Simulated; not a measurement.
# BN: the structure under pressure, part 2 of 4

Aim: for BN, follow the structure under pressure.

DFT r2SCAN+rVV10, scalar-relativistic, plane waves, PAW.

## 3. Relaxing cell and atoms: 13 GPa

The COD entry's cell or inner coordinates are ideal or old and differ from later refinements, so a difference from it is no clean test against experiment.

Edit input.yaml of step 2 so:

```diff
@@ -22,2 +22,2 @@
   f_tol: 0.002
-  cell: { stress_tol: 0.02, p_target: 0.0 }
+  cell: { stress_tol: 0.02, p_target: 13.0 }
```

On the command line:

```
> dft run input.yaml --threads 1 --pin off --max-ram 8192MiB --backend cpu --events-out ev --progress --plain --runs-dir out
```

The log of the run:

```text
Engine: dft, x86_64-unknown-linux-gnu
[... 4 set-up lines as earlier in the session ...]
  parameter k0 = 0.174
  parameter k1 = 0.065
  parameter a1 = 4.9479
  exchange = r2scan_x(k0 = k0, k1 = k1, a1 = a1)
  correlation = r2scan_c + rvv10(11.95, 0.0093)
Crystal: 4 atoms, lattice volume = 35.866 Å³
Basis set: ecut = 500 eV, 883 PW (Γ), exchange–correlation on 96×96×240 points (64 copies of the dense FFT grid, shifted against one another)
Bands: 12, of which v1, the nominal top of the filled ones, is band 8 counted from 1 (7 counted from 0)
[... 2 set-up lines as earlier in the session ...]
k-points: 57 of 576
Non-local potential: B, projectors of the file, l = 0: 2, l = 1: 2, l = 2: 1
Non-local potential: N, projectors of the file, l = 0: 2, l = 1: 2, l = 2: 1
PAW form: soft (Blöchl's): semilocal exchange-correlation on the pseudo side does not see the compensation charge
rVV10 density: all electrons in the spheres
PAW frozen core: B, regenerated for the run's functional (the file was generated under x = pbe(κ = 0.804, μ = 0.2195149727645171), c = pbe(β = 0.06672455060314922))
PAW frozen core: N, regenerated for the run's functional (the file was generated under x = pbe(κ = 0.804, μ = 0.2195149727645171), c = pbe(β = 0.06672455060314922))
PAW one-centre angular grid: B, 302 points (default); XC on 160 Gauss nodes
PAW one-centre angular grid: N, 302 points (default); XC on 160 Gauss nodes
Initial density: superposition of atomic densities (neutral atoms: chi_scale 0, normalization atom), corrected by the library's trained network
Initial wavefunctions: pseudopotential atomic-orbital guess
Functional: x = r2scan, c = r2scan + rvv10(b = 11.95, C = 0.0093); τ floored in thin density (d = 2e-4 eV/Å³)
SCF iter   1: F=—  HF=-1087.407105 eV  |F-HF|=—  |Δ(HF+E_count)|=         —  Δρ=8.22e-3  dr2=1.72e-2  dr2_τ=6.89e-1  ethr=1.77e-3  ⟨swp⟩=5.2  Hψ=3726  notcnv=0  defer=104
preconditioner: auto → none  [insulator: Δε(μ)=4.809 eV  Ē_g=16.852 eV  n_scr=4 (ndim 8)  ℏωp=24.8 eV  f_vac=0.022  ε∞_Penn≈3.2]
SCF iter   2: F=—  HF=-1087.538406 eV  |F-HF|=—  |Δ(HF+E_count)|=   1.31e-1  Δρ=5.10e-3  dr2=4.55e-3  dr2_τ=1.96e-4  ethr=1.07e-4  ⟨swp⟩=2.1  Hψ=1715  notcnv=0  defer=113
SCF iter   3: F=—  HF=-1087.537917 eV  |F-HF|=—  |Δ(HF+E_count)|=   4.88e-4  Δρ=8.41e-4  dr2=1.78e-4  dr2_τ=7.30e-5  ethr=2.84e-5  ⟨swp⟩=2.5  Hψ=1208  notcnv=0  defer=114
SCF iter   4: F=—  HF=-1087.537896 eV  |F-HF|=—  |Δ(HF+E_count)|=   2.10e-5  Δρ=2.93e-4  dr2=2.30e-5  dr2_τ=2.35e-6  ethr=1.11e-6  ⟨swp⟩=2.0  Hψ=1171  notcnv=0  defer=113
SCF iter   5: F=—  HF=-1087.537890 eV  |F-HF|=—  |Δ(HF+E_count)|=   6.50e-6  Δρ=1.32e-4  dr2=4.73e-6  dr2_τ=3.41e-7  ethr=1.44e-7  ⟨swp⟩=2.0  Hψ=1140  notcnv=0  defer=38
SCF iter   6: F=—  HF=-1087.537889 eV  |F-HF|=—  |Δ(HF+E_count)|=   2.06e-7  Δρ=3.06e-5  dr2=2.60e-7  dr2_τ=9.88e-9  ethr=2.96e-8  ⟨swp⟩=2.7  Hψ=1165  notcnv=0  defer=38
SCF iter   7: F=-1087.537889 eV  HF=-1087.537889 eV  |F-HF|=3.65e-10  |Δ(HF+E_count)|=   2.08e-8  Δρ=2.80e-6  dr2=1.40e-9  dr2_τ=3.33e-10  ethr=6.25e-10  ⟨swp⟩=4.2  Hψ=2301  notcnv=0
SCF 1 converged in 7 iterations: F = -1087.537889 eV  dr2 = 1.40e-9
relax step   1: F+E_penalty+E_count = -1087.53788941 eV  Δ(F+E_penalty+E_count) = +0.000e0 eV  max|allowed force component| = 1.188e-15 eV/Å  Δτ_max = 0.0000 Å  P = +0.504 GPa  Ω = 35.866 Å³  (7 SCF iters, dr2 threshold 1.00e-7 eV, accepted)
Crystal: 4 atoms, lattice volume = 33.702 Å³
Basis set: ecut = 500 eV, 869 PW (Γ), exchange–correlation on 96×96×240 points (64 copies of the dense FFT grid, shifted against one another)
rVV10 density: all electrons in the spheres
Initial density: handed on by an earlier stage of this run
Initial wavefunctions: those handed on with the density
iter 1 solved again at ethr=2.31e-4 eV; its pass at ethr=3.10e-3 eV (dr2=3.69e-2 eV) is discarded
SCF iter   1: F=—  HF=-1087.494275 eV  |F-HF|=—  |Δ(HF+E_count)|=         —  Δρ=9.04e-3  dr2=3.76e-2  dr2_τ=3.32e-2  ethr=2.31e-4  ⟨swp⟩=1.0  Hψ=4546  notcnv=0  defer=35
automatic band count: iteration 1 solves 11 bands in place of 12: the levels show a gap, and the empty bands left out lie too high to hold charge; the band table lists the bands solved (type scf.n_extra_bands for more)
preconditioner: auto → none  [insulator: Δε(μ)=4.754 eV  Ē_g=16.360 eV  n_scr=4 (ndim 8)  ℏωp=25.6 eV  f_vac=0.000  ε∞_Penn≈3.4]
SCF iter   2: F=—  HF=-1087.521241 eV  |F-HF|=—  |Δ(HF+E_count)|=   2.70e-2  Δρ=3.69e-3  dr2=3.45e-3  dr2_τ=6.86e-4  ethr=2.31e-4  ⟨swp⟩=2.4  Hψ=1226  notcnv=0  defer=56
SCF iter   3: F=—  HF=-1087.522034 eV  |F-HF|=—  |Δ(HF+E_count)|=   7.93e-4  Δρ=1.17e-3  dr2=3.91e-4  dr2_τ=6.85e-5  ethr=2.15e-5  ⟨swp⟩=2.7  Hψ=1175  notcnv=0  defer=57
SCF iter   4: F=—  HF=-1087.522176 eV  |F-HF|=—  |Δ(HF+E_count)|=   1.42e-4  Δρ=3.55e-4  dr2=1.70e-5  dr2_τ=2.52e-6  ethr=2.44e-6  ⟨swp⟩=2.0  Hψ=1158  notcnv=0  defer=57
SCF iter   5: F=—  HF=-1087.522189 eV  |F-HF|=—  |Δ(HF+E_count)|=   1.25e-5  Δρ=5.39e-5  dr2=7.06e-7  dr2_τ=4.78e-8  ethr=1.07e-7  ⟨swp⟩=2.2  Hψ=1043  notcnv=0  defer=57
SCF iter   6: F=-1087.522189 eV  HF=-1087.522189 eV  |F-HF|=1.45e-9  |Δ(HF+E_count)|=   5.61e-7  Δρ=6.30e-6  dr2=8.17e-9  dr2_τ=6.16e-10  ethr=2.50e-9  ⟨swp⟩=4.2  Hψ=2239  notcnv=0
SCF 2 converged in 6 iterations: F = -1087.522189 eV  dr2 = 8.17e-9
relax step   2: F+E_penalty+E_count = -1087.52218914 eV  Δ(F+E_penalty+E_count) = +1.570e-2 eV  max|allowed force component| = 5.944e-16 eV/Å  Δτ_max = 0.0000 Å  P = +6.192 GPa  Ω = 33.702 Å³  energy of the carried Pulay correction = +6.693e-4 eV  (6 SCF iters, dr2 threshold 4.00e-7 eV, accepted)
Crystal: 4 atoms, lattice volume = 31.790 Å³
Basis set: ecut = 500 eV, 843 PW (Γ), exchange–correlation on 96×96×240 points (64 copies of the dense FFT grid, shifted against one another)
rVV10 density: all electrons in the spheres
iter 1 solved again at ethr=1.67e-4 eV; its pass at ethr=3.10e-3 eV (dr2=2.68e-2 eV) is discarded
SCF iter   1: F=—  HF=-1087.441572 eV  |F-HF|=—  |Δ(HF+E_count)|=         —  Δρ=8.13e-3  dr2=2.74e-2  dr2_τ=2.94e-2  ethr=1.67e-4  ⟨swp⟩=1.0  Hψ=4576  notcnv=0  defer=43
automatic band count: iteration 1 solves 11 bands in place of 12: the levels show a gap, and the empty bands left out lie too high to hold charge; the band table lists the bands solved (type scf.n_extra_bands for more)
preconditioner: auto → none  [insulator: Δε(μ)=4.686 eV  Ē_g=16.586 eV  n_scr=4 (ndim 8)  ℏωp=26.3 eV  f_vac=0.000  ε∞_Penn≈3.5]
SCF iter   2: F=—  HF=-1087.474247 eV  |F-HF|=—  |Δ(HF+E_count)|=   3.27e-2  Δρ=3.57e-3  dr2=2.92e-3  dr2_τ=4.93e-4  ethr=1.67e-4  ⟨swp⟩=2.4  Hψ=1229  notcnv=0  defer=55
SCF iter   3: F=—  HF=-1087.475255 eV  |F-HF|=—  |Δ(HF+E_count)|=   1.01e-3  Δρ=1.14e-3  dr2=3.04e-4  dr2_τ=5.12e-5  ethr=1.82e-5  ⟨swp⟩=2.8  Hψ=1162  notcnv=0  defer=57
SCF iter   4: F=—  HF=-1087.475397 eV  |F-HF|=—  |Δ(HF+E_count)|=   1.42e-4  Δρ=2.97e-4  dr2=1.19e-5  dr2_τ=1.96e-6  ethr=1.90e-6  ⟨swp⟩=2.0  Hψ=1166  notcnv=0  defer=56
SCF iter   5: F=—  HF=-1087.475404 eV  |F-HF|=—  |Δ(HF+E_count)|=   6.38e-6  Δρ=4.91e-5  dr2=4.88e-7  dr2_τ=3.76e-8  ethr=7.45e-8  ⟨swp⟩=2.2  Hψ=1038  notcnv=0  defer=56
SCF iter   6: F=-1087.475404 eV  HF=-1087.475404 eV  |F-HF|=1.71e-9  |Δ(HF+E_count)|=   4.72e-7  Δρ=5.18e-6  dr2=4.14e-9  dr2_τ=3.36e-10  ethr=2.50e-9  ⟨swp⟩=4.1  Hψ=2235  notcnv=0
SCF 3 converged in 6 iterations: F = -1087.475404 eV  dr2 = 4.14e-9
relax step   3: F+E_penalty+E_count = -1087.47540417 eV  Δ(F+E_penalty+E_count) = +4.678e-2 eV  max|allowed force component| = 1.111e-15 eV/Å  Δτ_max = 0.0000 Å  P = +10.443 GPa  Ω = 31.790 Å³  energy of the carried Pulay correction = +1.295e-3 eV  (6 SCF iters, dr2 threshold 4.00e-7 eV, accepted)
Crystal: 4 atoms, lattice volume = 30.099 Å³
Basis set: ecut = 500 eV, 771 PW (Γ), exchange–correlation on 96×96×240 points (64 copies of the dense FFT grid, shifted against one another)
rVV10 density: all electrons in the spheres
iter 1 solved again at ethr=1.11e-4 eV; its pass at ethr=3.10e-3 eV (dr2=1.77e-2 eV) is discarded
SCF iter   1: F=—  HF=-1087.351057 eV  |F-HF|=—  |Δ(HF+E_count)|=         —  Δρ=7.24e-3  dr2=1.80e-2  dr2_τ=2.68e-2  ethr=1.11e-4  ⟨swp⟩=1.0  Hψ=4629  notcnv=0  defer=42
automatic band count: iteration 1 solves 11 bands in place of 12: the levels show a gap, and the empty bands left out lie too high to hold charge; the band table lists the bands solved (type scf.n_extra_bands for more)
preconditioner: auto → none  [insulator: Δε(μ)=4.657 eV  Ē_g=16.767 eV  n_scr=4 (ndim 8)  ℏωp=27.1 eV  f_vac=0.000  ε∞_Penn≈3.6]
SCF iter   2: F=—  HF=-1087.391651 eV  |F-HF|=—  |Δ(HF+E_count)|=   4.06e-2  Δρ=3.63e-3  dr2=2.50e-3  dr2_τ=3.33e-4  ethr=1.11e-4  ⟨swp⟩=2.5  Hψ=1238  notcnv=0  defer=52
SCF iter   3: F=—  HF=-1087.392935 eV  |F-HF|=—  |Δ(HF+E_count)|=   1.28e-3  Δρ=1.07e-3  dr2=2.14e-4  dr2_τ=3.72e-5  ethr=1.56e-5  ⟨swp⟩=2.7  Hψ=1157  notcnv=0  defer=56
SCF iter   4: F=—  HF=-1087.393059 eV  |F-HF|=—  |Δ(HF+E_count)|=   1.24e-4  Δρ=2.13e-4  dr2=7.05e-6  dr2_τ=1.25e-6  ethr=1.34e-6  ⟨swp⟩=2.0  Hψ=1169  notcnv=0  defer=56
SCF iter   5: F=-1087.393061 eV  HF=-1087.393060 eV  |F-HF|=2.74e-7  |Δ(HF+E_count)|=   1.12e-6  Δρ=4.53e-5  dr2=3.32e-7  dr2_τ=3.16e-8  ethr=2.50e-9  ⟨swp⟩=3.1  Hψ=2772  notcnv=0
SCF 4 converged in 5 iterations: F = -1087.393061 eV  dr2 = 3.32e-7
relax step   4: F+E_penalty+E_count = -1087.39306058 eV  Δ(F+E_penalty+E_count) = +8.234e-2 eV  max|allowed force component| = 1.314e-15 eV/Å  Δτ_max = 0.0000 Å  P = +12.699 GPa  Ω = 30.099 Å³  energy of the carried Pulay correction = +1.876e-3 eV  (5 SCF iters, dr2 threshold 4.00e-7 eV, accepted)
Crystal: 4 atoms, lattice volume = 29.683 Å³
Basis set: ecut = 500 eV, 747 PW (Γ), exchange–correlation on 96×96×240 points (64 copies of the dense FFT grid, shifted against one another)
rVV10 density: all electrons in the spheres
iter 1 solved again at ethr=5.69e-6 eV; its pass at ethr=3.10e-3 eV (dr2=9.11e-4 eV) is discarded
SCF iter   1: F=—  HF=-1087.358473 eV  |F-HF|=—  |Δ(HF+E_count)|=         —  Δρ=1.90e-3  dr2=1.09e-3  dr2_τ=1.86e-3  ethr=5.69e-6  ⟨swp⟩=1.9  Hψ=4337  notcnv=0  defer=55
automatic band count: iteration 1 solves 11 bands in place of 12: the levels show a gap, and the empty bands left out lie too high to hold charge; the band table lists the bands solved (type scf.n_extra_bands for more)
preconditioner: auto → none  [insulator: Δε(μ)=4.616 eV  Ē_g=16.783 eV  n_scr=4 (ndim 8)  ℏωp=27.3 eV  f_vac=0.000  ε∞_Penn≈3.6]
SCF iter   2: F=—  HF=-1087.361855 eV  |F-HF|=—  |Δ(HF+E_count)|=   3.38e-3  Δρ=1.00e-3  dr2=1.69e-4  dr2_τ=2.30e-5  ethr=5.69e-6  ⟨swp⟩=2.3  Hψ=1223  notcnv=0  defer=56
SCF iter   3: F=—  HF=-1087.361952 eV  |F-HF|=—  |Δ(HF+E_count)|=   9.75e-5  Δρ=2.88e-4  dr2=1.47e-5  dr2_τ=2.77e-6  ethr=1.06e-6  ⟨swp⟩=2.7  Hψ=1153  notcnv=0  defer=55
SCF iter   4: F=—  HF=-1087.361961 eV  |F-HF|=—  |Δ(HF+E_count)|=   8.67e-6  Δρ=4.90e-5  dr2=4.04e-7  dr2_τ=6.10e-8  ethr=9.16e-8  ⟨swp⟩=2.0  Hψ=1062  notcnv=0  defer=55
SCF iter   5: F=-1087.361961 eV  HF=-1087.361961 eV  |F-HF|=1.62e-8  |Δ(HF+E_count)|=   5.76e-8  Δρ=1.13e-5  dr2=2.01e-8  dr2_τ=2.04e-9  ethr=2.50e-9  ⟨swp⟩=4.1  Hψ=2210  notcnv=0
SCF 5 converged in 5 iterations: F = -1087.361961 eV  dr2 = 2.01e-8
relax step   5: F+E_penalty+E_count = -1087.36196097 eV  Δ(F+E_penalty+E_count) = +3.110e-2 eV  max|allowed force component| = 4.984e-16 eV/Å  Δτ_max = 0.0000 Å  P = +13.094 GPa  Ω = 29.683 Å³  energy of the carried Pulay correction = +2.024e-3 eV  (5 SCF iters, dr2 threshold 4.00e-7 eV, accepted)
Crystal: 4 atoms, lattice volume = 29.717 Å³
rVV10 density: all electrons in the spheres
iter 1 solved again at ethr=7.26e-8 eV; its pass at ethr=3.10e-3 eV (dr2=1.16e-5 eV) is discarded
SCF iter   1: F=—  HF=-1087.364680 eV  |F-HF|=—  |Δ(HF+E_count)|=         —  Δρ=1.59e-4  dr2=8.92e-6  dr2_τ=1.20e-5  ethr=7.26e-8  ⟨swp⟩=2.0  Hψ=3878  notcnv=0  defer=12
automatic band count: iteration 1 solves 11 bands in place of 12: the levels show a gap, and the empty bands left out lie too high to hold charge; the band table lists the bands solved (type scf.n_extra_bands for more)
preconditioner: auto → none  [insulator: Δε(μ)=4.621 eV  Ē_g=16.764 eV  n_scr=4 (ndim 8)  ℏωp=27.2 eV  f_vac=0.000  ε∞_Penn≈3.6]
SCF iter   2: F=—  HF=-1087.364698 eV  |F-HF|=—  |Δ(HF+E_count)|=   1.78e-5  Δρ=7.11e-5  dr2=1.04e-6  dr2_τ=1.80e-7  ethr=5.58e-8  ⟨swp⟩=2.0  Hψ=1094  notcnv=0  defer=23
SCF iter   3: F=—  HF=-1087.364698 eV  |F-HF|=—  |Δ(HF+E_count)|=   2.89e-7  Δρ=2.23e-5  dr2=1.02e-7  dr2_τ=1.77e-8  ethr=6.52e-9  ⟨swp⟩=2.2  Hψ=1102  notcnv=0  defer=26
SCF iter   4: F=-1087.364698 eV  HF=-1087.364698 eV  |F-HF|=4.90e-10  |Δ(HF+E_count)|=   4.11e-8  Δρ=5.09e-6  dr2=3.29e-9  dr2_τ=4.75e-10  ethr=3.65e-10  ⟨swp⟩=4.2  Hψ=2237  notcnv=0
SCF 6 converged in 4 iterations: F = -1087.364698 eV  dr2 = 3.29e-9
relax step   6: F+E_penalty+E_count = -1087.36469839 eV  Δ(F+E_penalty+E_count) = -2.737e-3 eV  max|allowed force component| = 1.043e-15 eV/Å  Δτ_max = 0.0000 Å  P = +12.995 GPa  Ω = 29.717 Å³  energy of the carried Pulay correction = +2.011e-3 eV  (4 SCF iters, dr2 threshold 5.85e-8 eV, accepted)
Basis set: ecut = 500 eV, 747 PW (Γ), exchange–correlation on 96×96×192 points (64 copies of the dense FFT grid, shifted against one another)
rVV10 density: all electrons in the spheres
Initial wavefunctions: pseudopotential atomic-orbital guess (no wavefunctions were taken with the density)
iter 1 solved again at ethr=7.17e-8 eV; its pass at ethr=3.10e-3 eV (dr2=1.15e-5 eV) is discarded
SCF iter   1: F=—  HF=-1087.362426 eV  |F-HF|=—  |Δ(HF+E_count)|=         —  Δρ=4.51e-4  dr2=5.29e-6  dr2_τ=3.85e-5  ethr=7.17e-8  ⟨swp⟩=2.8  Hψ=5343  notcnv=0  defer=110
preconditioner: auto → none  [insulator: Δε(μ)=4.621 eV  Ē_g=17.563 eV  n_scr=4 (ndim 8)  ℏωp=27.2 eV  f_vac=0.000  ε∞_Penn≈3.4]
SCF iter   2: F=—  HF=-1087.362456 eV  |F-HF|=—  |Δ(HF+E_count)|=   3.04e-5  Δρ=2.22e-4  dr2=1.25e-6  dr2_τ=2.65e-6  ethr=3.30e-8  ⟨swp⟩=2.7  Hψ=1142  notcnv=0  defer=36
SCF iter   3: F=—  HF=-1087.362466 eV  |F-HF|=—  |Δ(HF+E_count)|=   9.55e-6  Δρ=1.29e-5  dr2=2.03e-8  dr2_τ=1.05e-8  ethr=7.79e-9  ⟨swp⟩=2.1  Hψ=1124  notcnv=0  defer=4
SCF iter   4: F=—  HF=-1087.362466 eV  |F-HF|=—  |Δ(HF+E_count)|=   3.03e-8  Δρ=4.89e-6  dr2=2.37e-9  dr2_τ=1.07e-9  ethr=1.27e-10  ⟨swp⟩=2.0  Hψ=1140  notcnv=0  defer=4
SCF iter   5: F=—  HF=-1087.362466 eV  |F-HF|=—  |Δ(HF+E_count)|=   3.26e-9  Δρ=8.42e-7  dr2=4.23e-11  dr2_τ=3.64e-11  ethr=1.48e-11  ⟨swp⟩=2.0  Hψ=1140  notcnv=0  defer=4
SCF iter   6: F=-1087.362466 eV  HF=-1087.362466 eV  |F-HF|=5.00e-12  |Δ(HF+E_count)|=  1.39e-10  Δρ=1.84e-7  dr2=2.52e-12  dr2_τ=1.09e-12  ethr=1.00e-12  ⟨swp⟩=5.3  Hψ=2719  notcnv=0
SCF 7 converged in 6 iterations: F = -1087.362466 eV  dr2 = 2.52e-12
relax step   7: F+E_penalty+E_count = -1087.36246596 eV  Δ(F+E_penalty+E_count) = +2.232e-3 eV  max|allowed force component| = 1.043e-15 eV/Å  Δτ_max = 0.0000 Å  P = +13.022 GPa  Ω = 29.717 Å³  stress off target by 3.13e-2 GPa  SCF on the basis re-selected at this cell (its energy is not comparable with the rows above)  (6 SCF iters)
basis re-selected at this cell: Δ(F+E_penalty+E_count) = +2.232e-3 eV, ΔP = +0.027 GPa vs the last step (what re-selecting the basis moved, of the pressure what is left beyond the Pulay correction that the steps carried, after the strain that the cell walked since its last selection, with what the two solves' SCF thresholds leave and, on support functions, any second-order correction that the steps lacked; it is no measure of the basis error at this ecutwfc). The dense FFT grid was sized anew with the basis: this SCF ran on 24×24×48 points, the steps before it on 24×24×60, so part of this shift can come from that change (see relax.cell in the input reference). This SCF's stress stands 3.13e-2 GPa from its target on what of the cell is left free (relax.cell.stress_tol is 2.00e-2 GPa) and its largest allowed force component is 1.04e-15 eV/Å (relax.f_tol is 2.00e-3 eV/Å): not within both, so this SCF does not close the relaxation
Crystal: 4 atoms, lattice volume = 29.719 Å³
rVV10 density: all electrons in the spheres
iter 1 solved again at ethr=4.98e-10 eV; its pass at ethr=3.10e-3 eV (dr2=7.97e-8 eV) is discarded
SCF iter   1: F=—  HF=-1087.362602 eV  |F-HF|=—  |Δ(HF+E_count)|=         —  Δρ=1.64e-5  dr2=8.10e-8  dr2_τ=5.17e-8  ethr=4.98e-10  ⟨swp⟩=1.0  Hψ=3530  notcnv=0
automatic band count: iteration 1 solves 11 bands in place of 12: the levels show a gap, and the empty bands left out lie too high to hold charge; the band table lists the bands solved (type scf.n_extra_bands for more)
preconditioner: auto → none  [insulator: Δε(μ)=4.621 eV  Ē_g=16.765 eV  n_scr=4 (ndim 8)  ℏωp=27.2 eV  f_vac=0.000  ε∞_Penn≈3.6]
SCF iter   2: F=—  HF=-1087.362602 eV  |F-HF|=—  |Δ(HF+E_count)|=   2.45e-9  Δρ=5.61e-6  dr2=6.51e-9  dr2_τ=1.69e-9  ethr=4.98e-10  ⟨swp⟩=2.0  Hψ=1030  notcnv=0
SCF iter   3: F=-1087.362602 eV  HF=-1087.362602 eV  |F-HF|=1.84e-10  |Δ(HF+E_count)|=   1.19e-9  Δρ=1.60e-6  dr2=5.95e-10  dr2_τ=1.30e-10  ethr=1.53e-11  ⟨swp⟩=4.2  Hψ=2246  notcnv=0
SCF 8 converged in 3 iterations: F = -1087.362602 eV  dr2 = 5.95e-10
relax step   8: F+E_penalty+E_count = -1087.36260198 eV  Δ(F+E_penalty+E_count) = -1.360e-4 eV  max|allowed force component| = 1.289e-16 eV/Å  Δτ_max = 0.0000 Å  P = +13.000 GPa  Ω = 29.719 Å³  energy of the carried Pulay correction = -6.644e-7 eV  (3 SCF iters, dr2 threshold 2.46e-9 eV, accepted)
rVV10 density: all electrons in the spheres
iter 1 solved again at ethr=2.85e-8 eV; its pass at ethr=3.10e-3 eV (dr2=4.56e-6 eV) is discarded
SCF iter   1: F=—  HF=-1087.362600 eV  |F-HF|=—  |Δ(HF+E_count)|=         —  Δρ=1.54e-6  dr2=5.87e-10  dr2_τ=1.36e-10  ethr=2.85e-8  ⟨swp⟩=3.4  Hψ=5446  notcnv=0  defer=109
preconditioner: auto → none  [insulator: Δε(μ)=4.621 eV  Ē_g=17.562 eV  n_scr=4 (ndim 8)  ℏωp=27.2 eV  f_vac=0.000  ε∞_Penn≈3.4]
SCF iter   2: F=—  HF=-1087.362602 eV  |F-HF|=—  |Δ(HF+E_count)|=   1.93e-6  Δρ=8.17e-7  dr2=7.59e-11  dr2_τ=1.44e-11  ethr=3.67e-12  ⟨swp⟩=3.1  Hψ=1332  notcnv=0  defer=38
SCF iter   3: F=—  HF=-1087.362602 eV  |F-HF|=—  |Δ(HF+E_count)|=  1.91e-11  Δρ=2.44e-7  dr2=1.15e-11  dr2_τ=3.16e-12  ethr=1.00e-12  ⟨swp⟩=2.0  Hψ=985  notcnv=0  defer=38
SCF iter   4: F=-1087.362602 eV  HF=-1087.362602 eV  |F-HF|=4.55e-13  |Δ(HF+E_count)|=  9.09e-13  Δρ=5.06e-8  dr2=2.75e-13  dr2_τ=7.63e-14  ethr=1.00e-12  ⟨swp⟩=5.0  Hψ=2701  notcnv=0
SCF 9 converged in 4 iterations: F = -1087.362602 eV  dr2 = 2.75e-13
relax step   9: F+E_penalty+E_count = -1087.36260198 eV  Δ(F+E_penalty+E_count) = -1.137e-11 eV  max|allowed force component| = 5.782e-17 eV/Å  Δτ_max = 0.0000 Å  P = +13.000 GPa  Ω = 29.719 Å³  stress off target by 2.37e-4 GPa  SCF on the basis re-selected at this cell (its energy is not comparable with the rows above)  (4 SCF iters)
basis re-selected at this cell: Δ(F+E_penalty+E_count) = -1.137e-11 eV, ΔP = -0.000 GPa vs the last step (what re-selecting the basis moved, of the pressure what is left beyond the Pulay correction that the steps carried, after the strain that the cell walked since its last selection, with what the two solves' SCF thresholds leave and, on support functions, any second-order correction that the steps lacked; it is no measure of the basis error at this ecutwfc). This SCF's stress stands 2.37e-4 GPa from its target on what of the cell is left free (relax.cell.stress_tol is 2.00e-2 GPa) and its largest allowed force component is 5.78e-17 eV/Å (relax.f_tol is 2.00e-3 eV/Å): within both
SCF converged after 4 iterations
Free energy (F): -1087.362602 eV
Harris-Foulkes:  -1087.362602 eV  (|F-HF|=4.55e-13)
Internal energy: -1087.362602 eV  (E = F + TS)
E sigma→0 (E₀):  -1087.362602 eV
Fermi energy:    6.854036 eV
--- Per-component energies (eV) ---
  E_band       = -13.477773
  E_kinetic    = 372.007833
  E_local      = -541.228503  (includes V_loc(G=0)·N_el)
  E_nonlocal   = 114.907686
  E_hartree    = 164.077044
  E_xc         = -182.882658
  E_vxc        = -254.012713  (∫ρ·V_xc dr)
  E_paw        = -420.115044  (= ΣΔE_a)
  E_vpaw       = -47.554042  (= ΣTr[D̂ρ^β])
  E_aug_tail   = 0.000026  (compensation charges beyond the density's cutoff)
  E_vtau       = 14.247856  (kinetic-family band-sum trace: ∫τ·v_τ [+ j·A + Jᵃ·Aᵃ] dr)
  E_ewald      = -594.032974
  E_core_change = -0.096013  (= ΣΔE_core)
  E_smearing   = -0.000000  (= −TS)
  E_closure    = 0.000000  (closes the sum)
  Σ components = -1087.362602   (vs F -1087.362602, Δ=0.00e0)
--- Forces (eV/Å), atoms counted from 1 ---
  atom   1  B     -0.00000000     0.00000000     0.00000000
  atom   2  B      0.00000000     0.00000000    -0.00000000
  atom   3  N      0.00000000    -0.00000000    -0.00000000
  atom   4  N      0.00000000     0.00000000     0.00000000
  max |Σ_I F_I| component: 7.86e-17 eV/Å
--- Stress (GPa, compression-positive) ---
       13.000237       0.000000       0.000000
       -0.000000      13.000237       0.000000
        0.000000       0.000000      12.999932
  P = ⅓ Tr σ = 13.0001 GPa (130.001 kbar)
--- Relaxed structure (7 steps of the walk, 7 accepted, 2 SCFs on fresh bases) ---
  F+E_penalty+E_count = -1087.36260198 eV   max|allowed force component| = 5.782e-17 eV/Å   (the final SCF, on the basis selected at the relaxed cell)
  cell:  # Å, volume = 29.7188 Å³
    - [2.478198948573283, 8.396670850366967e-35, 0.0]
    - [-1.2390994742866415, 2.1461832450963487, -6.644132943659131e-18]
    - [0.0, -2.0377939461016397e-17, 5.587643070652045]
  atoms:
    - { symbol: B, position: [0.33333333333333337, 0.6666666666666667, 0.25] }
    - { symbol: B, position: [0.6666666666666667, 0.33333333333333337, 0.75] }
    - { symbol: N, position: [0.33333333333333337, 0.6666666666666667, 0.75] }
    - { symbol: N, position: [0.6666666666666667, 0.33333333333333337, 0.25] }
```

Run time: 60 s. Hardware: 1 thread of Intel Xeon at 2.30GHz, shared host; peak memory 0.54 GiB.

Relaxation path:

| step | E - E(step 1) (eV/cell) | largest force component (eV/Å) | pressure (GPa) | volume (Å³) |
| --- | --- | --- | --- | --- |
| 1 | 0.0000 | 0.0000 | 0.50 | 35.87 |
| 2 | 0.0157 | 0.0000 | 6.19 | 33.70 |
| 3 | 0.0625 | 0.0000 | 10.44 | 31.79 |
| 4 | 0.1448 | 0.0000 | 12.70 | 30.10 |
| 5 | 0.1759 | 0.0000 | 13.09 | 29.68 |
| 6 | 0.1732 | 0.0000 | 12.99 | 29.72 |
| 7 | 0.1754 | 0.0000 | 13.02 | 29.72 |
| 8 | 0.1753 | 0.0000 | 13.00 | 29.72 |
| 9 | 0.1753 | 0.0000 | 13.00 | 29.72 |

Step 1 is the start. Steps 7, 9 each repeat the geometry before them on a plane-wave basis chosen anew, so the energy can jump there without any move.

«Before» is this run's own start.

|  | before | after | change |
| --- | --- | --- | --- |
| a (Å) | 2.498 | 2.478 | -0.8 % |
| b (Å) | 2.498 | 2.478 | -0.8 % |
| c (Å) | 6.636 | 5.588 | -15.8 % |
| volume (Å³/atom) | 8.97 | 7.43 | -17.1 % |
| shortest distance (Å) | 1.442 | 1.431 | -0.8 % |
| space group (0.01 Å) | P6_3/mmc | P6_3/mmc | same |

Forces and stress were held to the start's 24 operations: a distortion of lower symmetry was not tested.

[end of part 2 of 4]
